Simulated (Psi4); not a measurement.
# CIS/def2-TZVP (tdscf states 5, tdscf tda yes) run of HO2 (hydroperoxy)

We compute the vertical excitations of HO2 (hydroperoxy). 

Program for the calculation: Psi4 1.11.

**What is known from experiment.**

Laser magnetic resonance on the gaseous radical gives the rotational constants. An early determination, taken from a reference work, has A = 20.358 ± 0.003 cm⁻¹, B = 1.1179 ± 0.0008 cm⁻¹ and C = 1.0567 ± 0.0005 cm⁻¹ [3].

Matrix-isolation spectroscopy gives the vibrational fundamentals. A reference work lists the O–H stretch at 3414 cm⁻¹, the bend at 1389 cm⁻¹ and the O–O stretch at 1101 cm⁻¹ [8]. Infrared spectra of carbon-doped solid argon at 10 K, irradiated with vacuum-ultraviolet light, show a band at 1388.5 cm⁻¹ that is assigned to HOO and labelled ν₁ [7]. Its position is that of the bend, usually numbered ν₂. The O–H stretch needs the most care in a comparison: a harmonic calculation on the free molecule should lie higher by roughly 250 cm⁻¹, mostly through anharmonicity, with a matrix shift of some 20 cm⁻¹ included.

Electron spectroscopy of the gas gives a vertical ionisation energy of 11.5 eV for the outermost valence shell [1]. Another reference work gives a first ionisation energy of 11.35 ± 0.01 eV [2]. The lower figure is what would be expected of an adiabatic threshold, so the two need not conflict.

Thermochemical compilations give the enthalpy of formation of the gas from the elements. One evaluation has 15.2 kJ/mol at 0 K and 12.3 kJ/mol at 298 K [4]. An older 298 K value of 13.8 ± 3.3 kJ/mol [6] agrees with the latter within its uncertainty, whereas another old value, 22.2 ± 8 kJ/mol [5], is too high. Zero-point motion raises the 0 K enthalpy by roughly 15 kJ/mol over a purely electronic reaction energy, because the radical holds more zero-point energy than the H₂ and O₂ from which it is formed.

Sources

[1] a printed reference work, on molecular photoionization in astrophysics and aeronomy
[2] a printed reference work, on ionisation energies of gas-phase atoms and small molecules
[3] a printed reference work, on laser magnetic resonance spectra of gaseous free radicals
[4] a printed reference work, on gas-phase enthalpies of formation of atmospheric species
[5] a printed reference work, on heats of formation of free radicals
[6] a printed reference work, on standard thermodynamic properties of minerals and gases
[7] "Laboratory experiments on the low temperature formation of carbonaceous grains in the ISM" (2017, arXiv:1710.08445)
[8] a printed reference work, on vibrational frequencies of small inorganic molecules

This is context; the session makes no direct comparison.

## (1) The structure to begin with

The species is HO2 (3 atoms), typed as a doublet with charge 0. As SMILES, `[O]O`. The shape is that of a GFN2-xTB optimisation.

Bond lengths: O1–O2 1.302 Å, O2–H3 0.983 Å. Angles: O1–O2–H3 108.4°.

## (2) The vertical excitations at CIS/def2-TZVP (tdscf states 5, tdscf tda yes)

input.in reads:

```
memory 1.6 GB

molecule {
  0 2
  O
  O 1 R2
  H 2 R3 1 A3

  R2 = 1.302373
  R3 = 0.98305
  A3 = 108.4099
  symmetry c1
  no_reorient
  no_com
}

set {
  basis        def2-TZVP
  reference    uhf
  scf_type     pk
  tdscf_states 5
  tdscf_tda    true
}

energy('td-hf')
```

Launch:

```console
$ psi4 -i input.in -o input.out -n 1
```

input.out:

```text
Psi4 1.11 release

   => Loading Basis Set <=

    Name: DEF2-TZVP
    Role: ORBITAL
    Keyword: BASIS

         ---------------------------------------------------------
                                   SCF
                              UHF Reference
                        1 Threads,   1525 MiB Core
         ---------------------------------------------------------

  ==> Geometry <==

    Molecular point group: c1
    Full point group: Cs

    Geometry (in Angstrom), charge = 0, multiplicity = 2:

[... 85 lines left out ...]
   @UHF iter SAD:  -149.45986370837053   -1.49460e+02   0.00000e+00
[... 4 lines left out ...]
   @UHF iter   5:  -150.24081613789122   -2.29369e-03   3.23919e-04 DIIS/ADIIS
[... 4 lines left out ...]
   @UHF iter  10:  -150.24295228984829   -2.81873e-06   6.34822e-06 DIIS
[... 7 lines left out ...]
   @S^2 Expected:                7.500000000E-01
[... 42 lines left out ...]
  @UHF Final Energy:  -150.24295284161656
[... 30 lines left out ...]
 Dipole X            :         -0.1313202            0.8474339            0.7161137
[... 55 lines left out ...]
**********                               WARNING                                **********
[... 51 lines left out ...]
Excited State    4 (1 A):   0.30218 au   150.78 nm f = 0.0483
[... 10 lines left out ...]
Excited State    5 (1 A):   0.32201 au   141.50 nm f = 0.0006
Alpha orbitals:
  Sums of squares: Xssq =  9.573948e-01
      8a (a) ->  10a (a)   -0.723472 (52.341%)
      8a (a) ->  11a (a)    0.563394 (31.741%)
      8a (a) ->  15a (a)   -0.198634 ( 3.946%)
      8a (a) ->  16a (a)    0.198395 ( 3.936%)
Beta orbitals:
  Sums of squares: Xssq =  4.260521e-02
      7a (b) ->  10a (b)   -0.159789 ( 2.553%)

******************************************************************************************
**********                               WARNING                                **********
**********       The names of excited state variables changed between 1.5       **********
**********     and 1.6. For a quick solution, remove the symmetry specifier     **********
**********   from the variable name. For full details, see 'Notes on Psivars'   **********
**********                        in the documentation.                         **********
******************************************************************************************

    Psi4 run time: 0:00:08.89
```

Wall time 11 s (1 thread of Intel Xeon Platinum 8259CL at 2.50GHz (Skylake/Cascade Lake), shared host); peak memory 0.25 GiB.

The roots found:

| excited state | energy (eV) | strength | label |
| --- | --- | --- | --- |
| 1 | 1.064 | 0.0000 | A 1 |
| 2 | 7.501 | 0.0059 | A 1 |
| 3 | 8.141 | 0.0015 | A 1 |
| 4 | 8.223 | 0.0483 | A 1 |
| 5 | 8.762 | 0.0006 | A 1 |

## (3) Results

Level: CIS/def2-TZVP (tdscf states 5, tdscf tda yes).

| quantity | value |
| --- | --- |
| ground-state or mean-field energy | -150.24295 Eh |
| dipole moment (Hartree–Fock density) | 2.10 D |
| HOMO energy (Hartree–Fock orbitals) (highest over α and β) | -13.01 eV |
| LUMO energy (Hartree–Fock orbitals) (lowest over α and β) | 3.38 eV |
| ⟨S²⟩ | 0.762 |
| lowest excitation energy | 1.06 eV |

**Reading.** The brightest of the 5 transitions from the ground state lies at 8.22 eV (151 nm, f = 0.048); the lowest, at 1.06 eV, has f = 0.000.
